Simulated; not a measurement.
# InP: relaxation and set-up runs, part 2 of 2

Aim: relax InP, then run the references that a scan would need.

DFT PBE, scalar-relativistic, plane waves, PAW. The steps go on from the part before.

### Step 5. Changing settings: mp_grid.shift [0.5, 0.5, 0.5], dispersion d3bj

The COD entry's cell or inner coordinates are ideal or old and differ from later refinements, so a difference from it is no clean test against experiment.

The input, input.yaml:

```yaml
crystal:
  lattice:
    - [0.0, 2.9801820686, 2.9801820686]
    - [2.9801820686, 0.0, 2.9801820686]
    - [2.9801820686, 2.9801820686, 0.0]
  atoms:
    - { symbol: In, position: [0.0, 0.0, 0.0] }
    - { symbol: P, position: [0.75, 0.75, 0.75] }
basis:
  ecutwfc: 420
kpoints:
  mp_grid: { grid: [10, 10, 10], shift: [0.5, 0.5, 0.5] }
hamiltonian:
  xc: pbe
  pseudopotentials: { kind: paw, paw: { folder: soft_1 } }
  dispersion: d3bj
scf:
  occupations: { method: gaussian, width: 0.02 }
output:
  forces: true
  eigenvalues: true
  stress: true
```

On the command line:

```sh
> dft run input.yaml --threads 2 --pin off --max-ram 6144MiB --backend cpu --events-out ev --progress --plain --runs-dir out
```

Log (excerpt; [...] marks lines left out):

```text
Warning: crystal.symmetry: narrowed to the stabiliser of the k-point mesh — unitary ops 24 → 6; excluded 18 operations that carry a point of the 10×10×10 mesh (shift [0.5, 0.5, 0.5]) off the mesh (the run samples exactly the mesh kpoints.mp_grid names, as under crystal.symmetry.detect: [...]
Warning: RAYON_NUM_THREADS=2 ignored (pool sized by the plan → 2); use --threads N
[...]
Pseudopotentials: kind: paw
Pseudopotential: In, paw, valence charge 13, recommended cutoff 420 eV (normal), <dir>
Pseudopotential: P, paw, valence charge 5, recommended cutoff 420 eV (normal), <dir>
Functional definition: PBE
[...]
Crystal: 2 atoms, lattice volume = 52.937 Å³
Basis set: ecut = 420 eV, 1037 PW (Γ), exchange–correlation on 60×60×60 points (8 copies of the dense FFT grid, shifted against one another)
Bands: 13, of which v1, the nominal top of the filled ones, is band 9 counted from 1 (8 counted from 0)
Symmetry: 6 space group operations
k-points: 110 of 1000 (time reversal used)
[...]
SCF iter   1: F=—  HF=-6354.877241 eV  |F-HF|=—  |Δ(HF+E_count)|=         —  Δρ=3.29e-2  dr2=8.34e-1  ethr=3.10e-3  ⟨swp⟩=6.6  Hψ=10049  notcnv=0
[...]
SCF iter   7: F=-6354.670270 eV  HF=-6354.670270 eV  |F-HF|=7.12e-10  |Δ(HF+E_count)|=   4.06e-8  Δρ=2.93e-6  dr2=5.16e-9  ethr=5.56e-10  ⟨swp⟩=7.8  Hψ=7779  notcnv=0
[...]
SCF converged after 7 iterations
Free energy (F): -6354.670270 eV
[...]
E sigma→0 (E₀):  -6354.670270 eV
Fermi energy:    6.813684 eV
[...]
--- Forces (eV/Å), atoms counted from 1 ---
  atom   1  In     0.00049314     0.00049314     0.00049314
  atom   2  P     -0.00049471    -0.00049471    -0.00049471
[...]
--- Stress (GPa, compression-positive) ---
       -2.013650      -0.001759      -0.001759
       -0.001759      -2.013650      -0.001759
       -0.001759      -0.001759      -2.013650
  P = ⅓ Tr σ = -2.0137 GPa (-20.137 kbar)
--- Band table (eV; the first three rows and the last of 110) ---
  k-point 0: bands = ["-7.6898", "-7.6860", "-7.6860", "-7.5587", "-7.5587", "-4.7523", "5.9152", "6.3743", "6.3743", "7.2528", "10.4903", "10.5383", "10.5383"]
[...]
```

It took 1.2 s on 2 threads of AMD EPYC 9R45 (Zen 5), shared host; peak memory 0.44 GiB.

```tsv
run	ending	energy change	pressure (GPa)	gap (eV)	force (eV/Å)	cycles	time
step 4	converged	0	0.0	0.44	0.00	-	1.2 s
variant	converged	-296.9 meV/atom (offset of the dispersion model)	-2.0	0.88	0.00	7	1.2 s
```

Changing the k-point mesh and dispersion term moves the energy by -296.9 meV/atom, and the pressure goes from 0.0 to -2.0 GPa and the gap on the mesh goes from 0.44 to 0.88 eV. A gap read on a mesh depends on which points the mesh holds, and a coarse mesh shifts the density too.

### Step 6. Clean slab, lower half held

A dipole layer in the vacuum cancels the field that periodic copies would set up if the slab's two faces differ.

The input, input.yaml:

```yaml
crystal:
  lattice:
    - [4.2146138998, 0.0, 0.0]
    - [-2.1073069499, 3.6499627043, 0.0]
    - [0.0, 0.0, 18.3015222989]
  atoms:
    - { symbol: P, position: [0.0, 0.0, 0.3824818442] }
    - { symbol: In, position: [0.3333333333, 0.6666666667, 0.4294891065] }
    - { symbol: P, position: [0.3333333333, 0.6666666667, 0.5705108935] }
    - { symbol: In, position: [0.6666666667, 0.3333333333, 0.6175181558] }
basis:
  ecutwfc: 420
kpoints:
  mp_grid: { grid: [9, 9, 1] }
hamiltonian:
  xc: pbe
  pseudopotentials: { kind: paw, paw: { folder: soft_1 } }
scf:
  occupations: { method: gaussian, width: 0.05 }
output:
  forces: true
  eigenvalues: true
relax:
  adjacent_minimum: "off"
  f_tol: 0.03
  max_steps: 50
  constraints: [{ sites: [0, 1] }]
efield:
  axis: 3
  dipole_correction: true
  ramp_width: 0.04
```

On the command line:

```sh
> dft run input.yaml --threads 2 --pin off --max-ram 6144MiB --backend cpu --events-out ev --progress --plain --runs-dir out
```

Log (excerpt; [...] marks lines left out):

```text
[...]
relax step   4: F+E_penalty+E_count = -12706.56479818 eV  Δ(F+E_penalty+E_count) = -5.591e-4 eV  max|allowed force component| = 7.947e-3 eV/Å  Δτ_max = 0.0263 Å  (5 SCF iters, accepted)
SCF converged after 5 iterations
Free energy (F): -12706.564798 eV
[...]
E sigma→0 (E₀):  -12706.564450 eV
Entropy (-TS):   -0.000697 eV (-0.174 meV/atom)
Fermi energy:    -0.080916 eV
Dipole field:    D = 0.149871 V/Å  (p = 0.233179 e·Å, saw-weighted, corrected)
Work function:   Φ+ = 2.9475 eV   Φ− = 5.6904 eV
Levels:          The Fermi level and band energies are counted from a zero that moves with the ramp; work functions are not
[...]
--- Forces (eV/Å), atoms counted from 1 ---
  atom   1  P      0.00000000    -0.00000000     0.65997033
  atom   2  In    -0.00000000     0.00000000    -0.66136764
  atom   3  P      0.00000000    -0.00000000    -0.00660806
  atom   4  In     0.00000000     0.00000000     0.00794708
[...]
--- Band table (eV; the first three rows and the last of 12) ---
  k-point 0: bands = ["-15.7416", "-15.6382", "-15.6382", "-15.5363", "-15.5363", "-14.1102", "-14.0063", "-14.0063", "-13.9144", "-13.9144", "-11.9904", "-10.0116", "-4.8003", "-2.0985", "-2.0392", "-2.0392", "-0.2808", "-0.0809", "-0.0809", "1.0230", "1.7661", "3.1652"]
[...]
--- Relaxed structure (4 steps of the walk, 4 accepted, 0 SCFs on fresh bases) ---
  F+E_penalty+E_count = -12706.56479818 eV   max|allowed force component| = 7.947e-3 eV/Å
  atoms:
    - { symbol: P, position: [-1.8503717076008884e-17, -2.3129646347434486e-17, 0.38248184420000003] }
    - { symbol: In, position: [0.3333333333333333, 0.6666666666666666, 0.42948910650000005] }
    - { symbol: P, position: [0.3333333333333333, 0.6666666666666666, 0.5838547773444164] }
    - { symbol: In, position: [0.6666666666666667, 0.3333333333333333, 0.6166194455267461] }
```

Run time: 5 s. Hardware: 2 threads of AMD EPYC 9R45 (Zen 5), shared host; peak memory 0.53 GiB.

Over 4 steps the energy fell by 0.114 eV, and no atom moved more than 0.24 Å.

Atoms 1, 2 (counted from 1; the input counts from 0) are held at their places.

From the log: work function 2.95 eV (top face), 5.69 eV (bottom face); dipole along +c 0.233 e·Å per cell.

### Step 7. The clean substrate in the cell of the map

The input, input.yaml:

```yaml
crystal:
  lattice:
    - [4.2146138998, 0.0, 0.0]
    - [-2.1073069499, 3.6499627043, 0.0]
    - [0.0, 0.0, 19.7850745317]
  atoms:
    - { symbol: P, position: [0.0, 0.0, 0.2021726021] }
    - { symbol: In, position: [0.3333333333, 0.6666666667, 0.2456550998] }
    - { symbol: P, position: [0.3333333333, 0.6666666667, 0.3884459072] }
    - { symbol: In, position: [0.6666666667, 0.3333333333, 0.4187537691] }
basis:
  ecutwfc: 420
kpoints:
  mp_grid: { grid: [9, 9, 1] }
hamiltonian:
  xc: pbe
  pseudopotentials: { kind: paw, paw: { folder: soft_1 } }
scf:
  occupations: { method: gaussian, width: 0.05 }
output:
  forces: true
  eigenvalues: true
efield:
  axis: 3
  dipole_correction: true
  ramp_width: 0.04
```

On the command line:

```sh
> dft run input.yaml --threads 2 --pin off --max-ram 6144MiB --backend cpu --events-out ev --progress --plain --runs-dir out
```

Log:

```text
[... 40 lines left out ...]
SCF 1 converged in 13 iterations: F = -12706.564793 eV  dr2 = 2.31e-8
SCF converged after 13 iterations
Free energy (F): -12706.564793 eV
Harris-Foulkes:  -12706.564793 eV  (|F-HF|=1.81e-8)
Internal energy: -12706.564097 eV  (E = F + TS)
E sigma→0 (E₀):  -12706.564445 eV
Entropy (-TS):   -0.000697 eV (-0.174 meV/atom)
Fermi energy:    -0.399911 eV
Dipole field:    D = 0.138652 V/Å  (p = 0.233211 e·Å, saw-weighted, corrected)
Work function:   Φ+ = 2.9476 eV   Φ− = 5.6908 eV
Levels:          The Fermi level and band energies are counted from a zero that moves with the ramp; work functions are not
--- Per-component energies (eV) ---
  E_band       = -385.494859
  E_kinetic    = 568.181234
  E_local      = -14255.258298  (includes V_loc(G=0)·N_el)
  E_nonlocal   = 719.132800
  E_hartree    = 6724.377859
  E_xc         = -428.212824
  E_vxc        = -296.034973  (∫ρ·V_xc dr)
  E_paw        = -9534.657402  (= ΣΔE_a)
  E_vpaw       = -569.182572  (= ΣTr[D̂ρ^β])
  E_aug_tail   = 0.000288  (compensation charges beyond the density's cutoff)
  E_efield     = 0.016168  (sawtooth field / dipole correction)
  E_vefield    = -1.102636  (∫n·V_field dr)
  E_ewald      = 3499.856078
  E_smearing   = -0.000697  (= −TS)
  E_closure    = -0.000000  (closes the sum)
  Σ components = -12706.564793   (vs F -12706.564793, Δ=0.00e0)
--- Forces (eV/Å), atoms counted from 1 ---
  atom   1  P      0.00000000    -0.00000000     0.65995766
  atom   2  In    -0.00000000     0.00000000    -0.66138516
  atom   3  P     -0.00000000    -0.00000000    -0.00652134
  atom   4  In     0.00000000     0.00000000     0.00792747
  max |Σ_I F_I| component: 2.14e-5 eV/Å
--- Band table (eV; the first three rows and the last of 12) ---
  k-point 0: bands = ["-16.0603", "-15.9568", "-15.9568", "-15.8550", "-15.8550", "-14.4291", "-14.3252", "-14.3252", "-14.2333", "-14.2333", "-12.3094", "-10.3306", "-5.1193", "-2.4175", "-2.3582", "-2.3582", "-0.5998", "-0.3999", "-0.3999", "0.7038", "1.4449", "2.8462"]
  k-point 1: bands = ["-16.0594", "-15.9588", "-15.9513", "-15.8573", "-15.8523", "-14.4253", "-14.3318", "-14.3227", "-14.2353", "-14.2291", "-12.2052", "-10.2268", "-5.1002", "-3.4253", "-2.5482", "-2.1808", "-1.1021", "-0.5712", "-0.0690", "0.9835", "1.9613", "2.6304"]
  k-point 2: bands = ["-16.0634", "-15.9580", "-15.9393", "-15.8627", "-15.8436", "-14.4196", "-14.3449", "-14.3176", "-14.2401", "-14.2170", "-11.9081", "-9.9330", "-5.3802", "-4.4164", "-2.9578", "-2.7889", "-1.4009", "-0.9466", "0.1606", "1.1068", "2.3511", "2.8564"]
  k-point 11: bands = ["-16.0714", "-15.9428", "-15.9308", "-15.8631", "-15.8325", "-14.4169", "-14.3504", "-14.3219", "-14.2345", "-14.2041", "-10.8291", "-8.9037", "-7.1950", "-5.4996", "-4.9247", "-2.9751", "-2.7868", "-0.8114", "-0.1995", "2.2533", "2.9951", "3.2504"]
```

Wall time 1.7 s (2 threads of AMD EPYC 9R45 (Zen 5), shared host); peak memory 0.51 GiB.

From the log: work function 2.95 eV (top face), 5.69 eV (bottom face); dipole along +c 0.233 e·Å per cell.

Plane-averaged electrostatic potential energy of an electron across the slab, counted from the Fermi level:

z (Å), V (eV) and a bar:
```
     0.00       5.69 ##############################
     0.29       5.69 ##############################
     0.59       5.69 ##############################
     0.88       5.69 ##############################
     1.17       5.68 ##############################
     1.47       5.67 ##############################
     1.76       5.63 ##############################
     2.05       5.56 ##############################
     2.34       5.40 ##############################
     2.64       5.02 #############################
     2.93       4.15 ###########################
     3.22       2.18 ########################
     3.52      -1.48 ##################
     3.81      -4.79 #############
     4.10      -7.62 ########
     4.40      -8.89 ######
     4.69      -7.52 ########
     4.98      -5.69 ###########
     5.28      -3.73 ##############
     5.57      -0.98 ###################
     5.86       1.63 #######################
     6.16       2.63 #########################
     6.45       2.56 #########################
     6.74       1.38 #######################
     7.03      -1.69 ##################
     7.33      -6.20 ##########
     7.62     -10.39 ###
     7.91     -12.35 
     8.21     -11.12 ##
     8.50      -7.93 #######
     8.79      -4.84 ############
     9.09      -1.49 ##################
     9.38       0.94 ######################
     9.67       1.96 ########################
     9.97       2.45 #########################
    10.26       2.70 #########################
    10.55       2.82 #########################
    10.85       2.88 #########################
    11.14       2.91 #########################
    11.43       2.93 #########################
    11.72       2.94 #########################
    12.02       2.94 #########################
    12.31       2.95 #########################
    12.60       2.95 #########################
    12.90       2.95 #########################
    13.19       2.95 #########################
    13.48       2.95 #########################
    13.78       2.95 #########################
    14.07       2.95 #########################
```

### Step 8. Summary of results

What follows sums up all 2 parts. Changes of volume or cell count from the first structure of part 1.

```
                                                                        quantity                                                                                                   value
                                                     relaxed cell (conventional)                               a = 5.960 Å, b = 5.960 Å, c = 5.960 Å, α = 90.00°, β = 90.00°, γ = 90.00°
                                                            space group (0.01 Å)                                                                                         F-43m (No. 216)
                                                                          volume                                                                                           26.47 Å³/atom
                                                                 gap on the mesh                                                                                                 0.44 eV
step 5, run with mp_grid.shift [0.5, 0.5, 0.5], dispersion d3bj (against step 4)  -296.9 meV/atom; the pressure goes from 0.0 to -2.0 GPa; the gap on the mesh goes from 0.44 to 0.88 eV
```

In words: The cell grew by 5.2 % in volume on relaxing. PBE usually gives cells somewhat too large. Against the measured lattice constant a of InP, 5.86875 Å (291.15 K; a printed reference work, data compilation), the calculated 5.960 Å is off by +1.6 %. That is the cell relaxed with PBE, without thermal expansion or zero-point motion.

The gaps are Kohn-Sham values of a semilocal functional, not quasiparticle or optical gaps. Such gaps usually fall short of the measured ones.
